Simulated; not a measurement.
# Y (001): surface energy and levels

The task, for Y: compute energy, relaxation and work function or band edges of the (001) face.

Program: an electronic-structure code. These are calculated values, not measurements.

1 further run of the same task is left out (set aside as unsound or not needed).

**Experimental background.**

The stable form of yttrium under ordinary conditions is the hcp α phase. Its hexagonal cell is given in a reference work as a = 3.65 Å and c = 5.73 Å [3]. A measurement on yttrium foil by EXAFS at the Y K-edge gives a first-shell Y–Y distance of 3.61 ± 0.01 Å, fitted as one shell of 12 neighbours [7]. In the hcp cell these are six neighbours at the distance a and six slightly closer ones, so the fitted distance is an average over the two sets and agrees with the cell.

The energy needed to separate the crystal into atoms comes from reference works. One gives 100.49 kcal/mol at 0 K and 100.7 kcal/mol at 298.15 K [2]; the difference of about 0.2 kcal/mol reflects the larger heat content of the gas. The formation enthalpy of the atomic gas is also given as 421.3 kJ/mol [1], which matches the room-temperature value. Cohesive energies are listed as 4.37 eV/atom at 0 K, relative to neutral ground-state atoms [5], and as 100.8 kcal/mol [6]; these are the same value in different units. A static calculation leaves out the zero-point motion of the crystal, and its cohesive energy should therefore be compared with the 0 K value raised by roughly 0.02 eV/atom.

The standard entropy at 298 K is 44.4 J/(mol K) [4]. The transition from the α phase to the bcc β phase, which takes place on heating shortly below the melting point, has a compiled enthalpy of 4.99 kJ/mol [4], also given as 5.0 kJ/mol [11].

The compiled densities are 4.47 g/cm³ [10], 4.457 g/cm³ [8] and 4.478 g/cm³ [9]. The first is the usual value and agrees with the cell above; the other two are slightly off, one low and one high.

Sources

[1] a printed reference work, on standard thermodynamic data of minerals and elements
[2] a printed reference work, on thermochemical properties of yttrium and zinc compounds
[3] a printed reference work, on periodic table of element crystal structure data
[4] a printed reference work, on thermodynamic properties of rare-earth metals
[5] a printed reference work, on covalent crystals and cohesive energies of elements
[6] a printed reference work, on crystal bonding, cohesive energies and elasticity of elements
[7] "Local Environment of Sc and Y Dopant Ions in Aluminum Nitride Thin Films" (2024, doi:10.1021/acsaelm.3c01390)
[8] a printed reference work, on nodularising agents and rare earths for cast iron
[9] a printed reference work, on physical and magnetic constants of rare-earth metals
[10] a printed reference work, on physical constants of elements and simple compounds
[11] a printed reference work, on enthalpies of polymorphic transitions in elements and compounds

This is context; the session makes no direct comparison.

**1. The structure to begin with**

It takes space group P6_3/mmc (No. 194, hexagonal). The conventional cell has a = 3.598 Å, b = 3.598 Å, c = 5.585 Å, α = 90.00°, β = 90.00°, γ = 120.00°. Y (site symmetry -6m2) has 12 Y at 3.48 to 3.60 Å as nearest neighbours.

Structure file:

```xyz
2
Lattice="3.5978 0.0000 0.0000 -1.7989 3.1158 0.0000 0.0000 0.0000 5.5846" Properties=species:S:1:pos:R:3 pbc="T T T"
Y     0.0000    2.0772    1.3961
Y     1.7989    1.0386    4.1884
```


**2. The bulk in the cell of the plane**

Contents of input.yaml:

```yaml
crystal:
  lattice:
    - [3.5429382047, 0.0, 0.0]
    - [-1.7714691023, 3.0682744893, 0.0]
    - [0.0, 0.0, 5.5061424748]
  atoms:
    - { symbol: "Y", position: [0.3333333333, 0.6666666667, 0.25] }
    - { symbol: "Y", position: [0.6666666667, 0.3333333333, 0.75] }
basis:
  ecutwfc: 420
kpoints:
  mp_grid: { grid: [12, 12, 7] }
hamiltonian:
  xc: lda
scf:
  occupations: { method: gaussian, width: 0.1 }
output:
  forces: true
  stress: true
  eigenvalues: true
```

The run is started by

```console
dft run input.yaml --threads 1 --pin off --max-ram 2560MiB --backend cpu --events-out ev --progress --plain --runs-dir out
```

The program printed, cut to the lines that bear on the results:

```text
Warning: RAYON_NUM_THREADS=1 ignored (pool sized by the plan → 1); use --threads N
[...]
Pseudopotentials: kind: paw
Pseudopotential: Y, paw, valence charge 11, recommended cutoff 420 eV (normal), Y.paw
Functional definition: SPW92
[...]
Crystal: 2 atoms, lattice volume = 59.856 Å³
Basis set: ecut = 420 eV, 1153 PW (Γ)
Bands: 15, of which v1, the nominal top of the filled ones, is band 11 counted from 1 (10 counted from 0)
Symmetry: 24 space group operations
Space group: P63/mmc (ITA 194), of the structure as read, at distance tolerance 3.9e-5 Å
k-points: 76 of 1008
[...]
SCF iter   1: F=—  HF=-7491.118978 eV  |F-HF|=—  |Δ(HF+E_count)|=         —  Δρ=5.21e-3  dr2=4.69e-3  ethr=1.77e-3  ⟨swp⟩=4.4  Hψ=5032  notcnv=0
[...]
SCF iter   6: F=-7491.117798 eV  HF=-7491.117798 eV  |F-HF|=9.75e-9  |Δ(HF+E_count)|=   4.35e-8  Δρ=4.99e-6  dr2=1.32e-8  ethr=4.55e-10  ⟨swp⟩=4.4  Hψ=3593  notcnv=0
[...]
SCF converged after 6 iterations
Free energy (F): -7491.117798 eV
[...]
E sigma→0 (E₀):  -7491.106521 eV
Entropy (-TS):   -0.022555 eV (-11.278 meV/atom)
Fermi energy:    10.167812 eV
[...]
--- Forces (eV/Å), atoms counted from 1 ---
  atom   1  Y     -0.00000000    -0.00000000     0.00000000
  atom   2  Y      0.00000000     0.00000000    -0.00000000
[...]
--- Stress (GPa, compression-positive) ---
       -0.058675       0.000000       0.000000
        0.000000      -0.058675       0.000000
        0.000000       0.000000       0.250679
  P = ⅓ Tr σ = 0.0444 GPa (0.444 kbar)
--- Band table (eV; the first three rows and the last of 76) ---
  k-point 0: bands = ["-32.1580", "-32.0422", "-12.6273", "-11.9704", "-11.9704", "-11.8437", "-11.8437", "-11.7913", "5.3916", "8.1672", "11.4969", "11.9277", "11.9277", "12.3547", "12.6237"]
[...]
```

Run time: 3 s. Hardware: 1 thread of Arm Neoverse V1, shared host; peak memory 0.33 GiB.

The bulk reference has the slab's in-plane cell, mesh and smearing. Its energy with the smearing taken to zero: -3745.5533 eV/atom.

**3. The (001) slab**


Cut from the relaxed bulk: a (001) slab, 11.0 Å thick as cut, with 15 Å of vacuum; its outer planes are Y (top) and Y (bottom).

The slab as cut. Layers, bottom to top:

| plane | atoms per cell | height over the lowest (Å) |
| --- | --- | --- |
| 1 | Y | 0.00 |
| 2 | Y | 2.75 |
| 3 | Y | 5.51 |
| 4 | Y | 8.26 |
| 5 | Y | 11.01 |

**4. The slab as cut, atoms at the bulk's places**

A dipole layer in the vacuum cancels the field that periodic copies would set up if the slab's two faces differ.

Contents of input.yaml:

```yaml
crystal:
  lattice:
    - [3.5429382047, 0.0, 0.0]
    - [-1.7714691023, 3.0682744893, 0.0]
    - [0.0, 0.0, 26.0122849496]
  atoms:
    - { symbol: "Y", position: [0.3333333333, 0.6666666667, 0.2883253053] }
    - { symbol: "Y", position: [0.6666666667, 0.3333333333, 0.3941626527] }
    - { symbol: "Y", position: [0.3333333333, 0.6666666667, 0.5] }
    - { symbol: "Y", position: [0.6666666667, 0.3333333333, 0.6058373473] }
    - { symbol: "Y", position: [0.3333333333, 0.6666666667, 0.7116746947] }
basis:
  ecutwfc: 420
kpoints:
  mp_grid: { grid: [12, 12, 1] }
hamiltonian:
  xc: lda
scf:
  occupations: { method: gaussian, width: 0.1 }
output:
  forces: true
  stress: true
  eigenvalues: true
  write_density: true
  write_potential: true
  elf: true
  volumetric_format: npy
efield:
  axis: 3
  dipole_correction: true
```

The run is started by

```console
dft run input.yaml --threads 1 --pin off --max-ram 2560MiB --backend cpu --events-out ev --progress --plain --runs-dir out
```

The program printed:

```text
Warning: RAYON_NUM_THREADS=1 ignored (pool sized by the plan → 1); use --threads N
Engine: dft, aarch64-unknown-linux-gnu
[... 3 set-up lines as earlier in the session ...]
  exchange = slater_x
  correlation = pw_c
Crystal: 5 atoms, lattice volume = 282.772 Å³
Basis set: ecut = 420 eV, 5469 PW (Γ)
Bands: 33, of which v1, the nominal top of the filled ones, is band 28 counted from 1 (27 counted from 0)
Symmetry: 6 space group operations
k-points: 19 of 144 (time reversal used)
Non-local potential: Y, projectors of the file, l = 0: 3, l = 1: 2, l = 2: 2, l = 3: 1
PAW form: soft (Blöchl's): semilocal exchange-correlation on the pseudo side does not see the compensation charge
PAW frozen core: Y, regenerated for the run's functional, and the local potential with it (the file was generated under x = pbe(κ = 0.804, μ = 0.2195149727645171), c = pbe(β = 0.06672455060314922))
PAW one-centre angular grid: Y, 590 points (default); XC on 64 Gauss nodes
Initial density: superposition of atomic densities (neutral atoms: chi_scale 0, normalization atom), corrected by the library's trained network
Initial wavefunctions: pseudopotential atomic-orbital guess
Functional: x = slater, c = lda
SCF iter   1: F=—  HF=-18726.233257 eV  |F-HF|=—  |Δ(HF+E_count)|=         —  Δρ=4.50e-3  dr2=4.15e-2  ethr=1.77e-3  p=0.000 e·Å  D=5.83e-14 V/Å  ΔV_dip=-0.00 eV  dr2_dipole=8.09e-7  V_vac-E_F(+/−)=3.38/3.38 eV  ⟨swp⟩=8.4  Hψ=3141  notcnv=0
efield: sawtooth ramp at fractional position 0.9500 (placed from the atoms, in the widest stretch of the axis that holds none; the zero of the levels goes with the place), width 0.1000; the density the first Hamiltonian is built on has a dipole p = 0.000 e·Å; the dipole correction subtracts the counter field D = 5.83e-14 V/Å, which shifts the + side's vacuum level by -0.00 eV against the − side's; the planar-averaged density in the ramp window peaks in size at 2.1e-4 e/Å³
preconditioner: auto → LDOS  [metal: Δε(μ)=0.015 eV  Ē_g=1.890 eV  σ=0.100 eV  W_gap=0.08  n_scr=34 (ndim 8)  ℏωp=8.6 eV  f_vac=0.397  D(μ)=12.86/eV (n_scr^D=124)  β→1.0]
SCF iter   2: F=—  HF=-18726.229020 eV  |F-HF|=—  |Δ(HF+E_count)|=   4.24e-3  Δρ=1.15e-3  dr2=8.06e-3  ethr=7.55e-5  p=-0.000 e·Å  D=-7.89e-6 V/Å  ΔV_dip=0.00 eV  dr2_dipole=1.48e-6  V_vac-E_F(+/−)=3.51/3.51 eV  ⟨swp⟩=2.5  Hψ=1323  notcnv=0
SCF iter   3: F=—  HF=-18726.229139 eV  |F-HF|=—  |Δ(HF+E_count)|=   1.19e-4  Δρ=4.74e-4  dr2=1.33e-3  ethr=1.47e-5  p=0.000 e·Å  D=1.01e-6 V/Å  ΔV_dip=-0.00 eV  dr2_dipole=4.48e-8  V_vac-E_F(+/−)=3.50/3.50 eV  ⟨swp⟩=2.2  Hψ=1048  notcnv=0
SCF iter   4: F=—  HF=-18726.229043 eV  |F-HF|=—  |Δ(HF+E_count)|=   9.57e-5  Δρ=2.14e-4  dr2=4.57e-4  ethr=2.42e-6  p=-0.000 e·Å  D=-1.49e-6 V/Å  ΔV_dip=0.00 eV  dr2_dipole=4.20e-9  V_vac-E_F(+/−)=3.50/3.50 eV  ⟨swp⟩=2.0  Hψ=1049  notcnv=0
SCF iter   5: F=—  HF=-18726.229021 eV  |F-HF|=—  |Δ(HF+E_count)|=   2.19e-5  Δρ=7.67e-5  dr2=1.15e-4  ethr=8.32e-7  p=-0.000 e·Å  D=-6.21e-7 V/Å  ΔV_dip=0.00 eV  dr2_dipole=1.85e-10  V_vac-E_F(+/−)=3.49/3.49 eV  ⟨swp⟩=1.7  Hψ=763  notcnv=0
SCF iter   6: F=—  HF=-18726.229024 eV  |F-HF|=—  |Δ(HF+E_count)|=   2.95e-6  Δρ=2.19e-5  dr2=1.02e-5  ethr=2.09e-7  p=-0.000 e·Å  D=-2.49e-7 V/Å  ΔV_dip=0.00 eV  dr2_dipole=3.71e-10  V_vac-E_F(+/−)=3.49/3.49 eV  ⟨swp⟩=1.5  Hψ=639  notcnv=0
SCF iter   7: F=—  HF=-18726.229092 eV  |F-HF|=—  |Δ(HF+E_count)|=   6.75e-5  Δρ=7.01e-6  dr2=1.07e-6  ethr=1.85e-8  p=-0.000 e·Å  D=-3.26e-9 V/Å  ΔV_dip=0.00 eV  dr2_dipole=5.86e-10  V_vac-E_F(+/−)=3.49/3.49 eV  ⟨swp⟩=2.1  Hψ=740  notcnv=0
SCF iter   8: F=-18726.229092 eV  HF=-18726.229092 eV  |F-HF|=2.34e-9  |Δ(HF+E_count)|=   1.35e-8  Δρ=2.24e-6  dr2=2.60e-8  ethr=1.82e-10  p=-0.000 e·Å  D=-9.30e-8 V/Å  ΔV_dip=0.00 eV  dr2_dipole=9.51e-13  V_vac-E_F(+/−)=3.49/3.49 eV  ⟨swp⟩=11.5  Hψ=4773  notcnv=0
WARN: efield: at this solve's end the planar-averaged density reaches 1.54e-5 e/Å³ inside the ramp window [0.9116, 0.0884] (bound 1e-5 e/Å³); the window's nearer edge stands 5.20 Å from this solve's nearest atom along the axis. Its work functions, free energy, forces, stress, dipole, levels and responses can be off, and this figure does not tell by how much. A short vacuum, a low `basis.ecutwfc` or `basis.ecutrho_ratio` and negative occupations (`scf.occupations.method`) can put density there. See the manual's quickstart, § The vacuum guard
SCF 1 converged in 8 iterations: F = -18726.229092 eV  dr2 = 2.60e-8
WARN: The output density's exchange-correlation potential varies sharply where the density is thin. Do not read a vacuum level from v_tot or v_xc, or from such a field of the output density. On a cell that repeats whose density bears no net charge and no dipole along the vacuum's axis use v_es (v_loc + v_h of the components); under efield.dipole_correction with no amplitude use v_es + v_field, which holds any external_charges[].barrier, or the levels of the report's work_function block, which leave it out; under a non-zero efield.amplitude the vacuum is tilted and has no level; on a cell that repeats and bears such a dipole with no correction it is tilted too, and efield.dipole_correction with no amplitude gives each side of its ramp a level where efield: is served; in a cell that repeats whose density bears a net charge (total_charge, or a fill off its count) it is curved and has none; of a slab under crystal.periodic whose density bears no net charge use v_es, which has a level on each side, short of where the two are joined; of another it falls or rises all the way out and has none; of a slab beside external_charges read slab_vacuum_level instead, which it has where they leave it neutral. The grid or the basis barely resolves most such structure, and the values can differ between equally converged runs; as a rule a tighter scf.convergence.dr2_threshold does not remove it. Where the density itself ripples (under the LDA too) a higher basis.ecutwfc lessens it. The files hold the spikes' plane waves up to the density's cutoff. Files: v_tot_of_output_density and the like, and their columns of v_z.tsv (output.write_potential); v_xc_of_output_density and the like, and their columns of v_comp_z.tsv (output.write_potential_components). Measured: with its Gaussian average of σ = 0.25 Å subtracted twice, the exchange-correlation potential is over 0.1 eV at 42 of the grid points where the equally averaged density (valence and model cores) is under 1e-3 e/Å³, and 0.159 eV at the most among them, at an averaged density of 9.2e-6 e/Å³. The input density's (outcome.potential() and, of a run that writes arrays, v_tot and v_xc) is over 0.1 eV, so measured, at 42 points of its own thin density, 0.156 eV at the most. See output.write_potential in the manual, Limitations
SCF converged after 8 iterations
Free energy (F): -18726.229092 eV
Harris-Foulkes:  -18726.229092 eV  (|F-HF|=2.34e-9)
Internal energy: -18726.162759 eV  (E = F + TS)
E sigma→0 (E₀):  -18726.195925 eV
Entropy (-TS):   -0.066333 eV (-13.267 meV/atom)
Fermi energy:    3.882352 eV
Dipole field:    D = 0.000001 V/Å  (p = 0.000002 e·Å, saw-weighted, corrected)
Work function:   Φ+ = 3.4856 eV   Φ− = 3.4856 eV
Levels:          The Fermi level and band energies are counted from a zero that moves with the ramp; work functions are not
Vacuum region:   at the solve's end the planar-averaged density reaches 1.54e-5 e/Å³ inside the ramp window [0.9116, 0.0884] (bound 1e-5 e/Å³)
--- Per-component energies (eV) ---
  E_band       = -903.076896
  E_kinetic    = 1528.367601
  E_local      = -27861.485033  (includes V_loc(G=0)·N_el)
  E_nonlocal   = 272.515639
  E_hartree    = 13215.510024
  E_xc         = -856.135941
  E_vxc        = -989.579880  (∫ρ·V_xc dr)
  E_paw        = -13622.375446  (= ΣΔE_a)
  E_vpaw       = -283.900448  (= ΣTr[D̂ρ^β])
  E_aug_tail   = 0.000007  (compensation charges beyond the density's cutoff)
  E_efield     = 0.000000  (sawtooth field / dipole correction)
  E_vefield    = 0.000000  (∫n·V_field dr)
  E_ewald      = 8595.792462
  E_core_change = 1.647929  (= ΣΔE_core)
  E_smearing   = -0.066333  (= −TS)
  E_closure    = 0.000000  (closes the sum)
  Σ components = -18726.229092   (vs F -18726.229092, Δ=0.00e0)
--- Forces (eV/Å), atoms counted from 1 ---
  atom   1  Y      0.00000000     0.00000000     0.15325721
  atom   2  Y     -0.00000000    -0.00000000    -0.21072530
  atom   3  Y      0.00000000     0.00000000    -0.00000867
  atom   4  Y     -0.00000000    -0.00000000     0.21074375
  atom   5  Y     -0.00000000     0.00000000    -0.15326771
  max |Σ_I F_I| component: 7.25e-7 eV/Å
--- Stress (GPa, compression-positive) ---
       -0.920640       0.000000       0.000000
        0.000000      -0.920640       0.000000
        0.000000       0.000000      -0.299730
  P = ⅓ Tr σ = -0.7137 GPa (-7.137 kbar)
--- Band table (eV; the first three rows and the last of 19) ---
  k-point 0: bands = ["-38.9045", "-38.9045", "-38.4202", "-38.2746", "-38.2628", "-19.0815", "-19.0675", "-18.7102", "-18.6746", "-18.6746", "-18.6746", "-18.6746", "-18.3487", "-18.2372", "-18.2372", "-18.1255", "-18.0741", "-18.0741", "-18.0616", "-18.0616", "-0.6861", "-0.1644", "0.5159", "1.3226", "1.7891", "4.0146", "4.0430", "4.8677", "5.0021", "5.3304", "5.4698", "5.4698", "5.4783"]
  k-point 1: bands = ["-38.9010", "-38.9010", "-38.4161", "-38.2712", "-38.2601", "-19.0727", "-19.0607", "-18.7255", "-18.7111", "-18.6875", "-18.6826", "-18.6826", "-18.3648", "-18.2522", "-18.2466", "-18.1447", "-18.0944", "-18.0897", "-18.0818", "-18.0678", "-0.5262", "-0.0101", "0.6664", "1.4731", "1.9429", "4.0277", "4.0623", "4.7053", "4.7830", "5.2498", "5.2620", "5.2946", "5.3711"]
  k-point 2: bands = ["-38.8916", "-38.8916", "-38.4048", "-38.2619", "-38.2526", "-19.0495", "-19.0427", "-18.8124", "-18.8072", "-18.7042", "-18.7042", "-18.6763", "-18.4342", "-18.2735", "-18.2719", "-18.2135", "-18.1778", "-18.1140", "-18.1029", "-18.0850", "-0.0733", "0.4219", "1.0800", "1.8779", "2.3530", "3.9960", "4.0058", "4.3246", "4.4185", "4.7307", "4.8338", "5.1219", "5.1884"]
  k-point 18: bands = ["-38.8460", "-38.8460", "-38.3499", "-38.2173", "-38.2173", "-19.0375", "-19.0355", "-19.0198", "-19.0196", "-18.9567", "-18.9534", "-18.6631", "-18.6189", "-18.5852", "-18.4146", "-18.3972", "-18.3657", "-18.3030", "-18.2305", "-18.2114", "3.0814", "3.2217", "3.2980", "3.3125", "3.3745", "3.4736", "3.4905", "3.8407", "3.8820", "4.2977", "4.4202", "4.4494", "4.4572"]
```

Run time: 19 s. Hardware: 1 thread of Arm Neoverse V1, shared host; peak memory 0.43 GiB.

This gives work function 3.49 eV.

Plane-averaged electrostatic potential energy of an electron across the slab, counted from the Fermi level:

(z (Å), V (eV)): (1.73, 3.49), (2.31, 3.49), (2.60, 3.48), (3.18, 3.48), (3.47, 3.48), (4.05, 3.45), (4.62, 3.36), (4.91, 3.25), (5.49, 2.71), (5.78, 2.13), (6.36, -0.49), (6.94, -8.64), (7.23, -12.75), (7.80, -12.09), (8.09, -7.46), (8.67, 0.17), (8.96, 0.58), (9.54, -4.98), (10.12, -13.12), (10.40, -13.07), (10.98, -4.85), (11.27, -0.92), (11.85, -0.05), (12.43, -7.72), (12.72, -12.12), (13.30, -12.12), (13.58, -7.72), (14.16, -0.05), (14.74, -0.92), (15.03, -4.85), (15.61, -13.07), (15.90, -13.12), (16.47, -4.98), (17.05, 0.58), (17.34, 0.17), (17.92, -7.46), (18.21, -12.09), (18.79, -12.75), (19.08, -8.64), (19.65, -0.49), (20.23, 2.13), (20.52, 2.71), (21.10, 3.25), (21.39, 3.36), (21.97, 3.45), (22.54, 3.48), (22.83, 3.48), (23.41, 3.48), (23.70, 3.49), (24.28, 3.49)

Density in a lattice plane of the grid's cell (edges 3.54 and 26.01 Å, at 0.667 of the third edge), which holds Y.

Ten even steps from '0' (0.00 e/Å³) to '9' (3.62 e/Å³):
```
000000
000000
000000
000000
001000
059500
000000
000001
000000
079700
000000
000001
000000
059500
001000
000000
000000
000000
000000
000000
```
Columns run along the first of these edges and rows up along the second, over one cell in 6 and 20 even steps from the bottom left corner. Atoms in the plane (fractional): Y at (0.33, 0.29), Y at (0.33, 0.50), Y at (0.33, 0.71).

ELF in the same plane.

Ten even steps from '0' (0.00) to '9' (0.85):
```
000000
000000
000000
200022
136315
197913
234322
238324
311134
294922
311134
238324
234322
197913
136315
200022
000000
000000
000000
000000
```
Columns run along the first of these edges and rows up along the second, over one cell in 6 and 20 even steps from the bottom left corner. Atoms in the plane (fractional): Y at (0.33, 0.29), Y at (0.33, 0.50), Y at (0.33, 0.71).

Both are smooth fields of the valence electrons: close to the nuclei they are not physical.

Maxima of ELF outside the ion cores: 0.78 between the atoms, 2.4 Å from Y.

(Continued in part 2 of 2.)
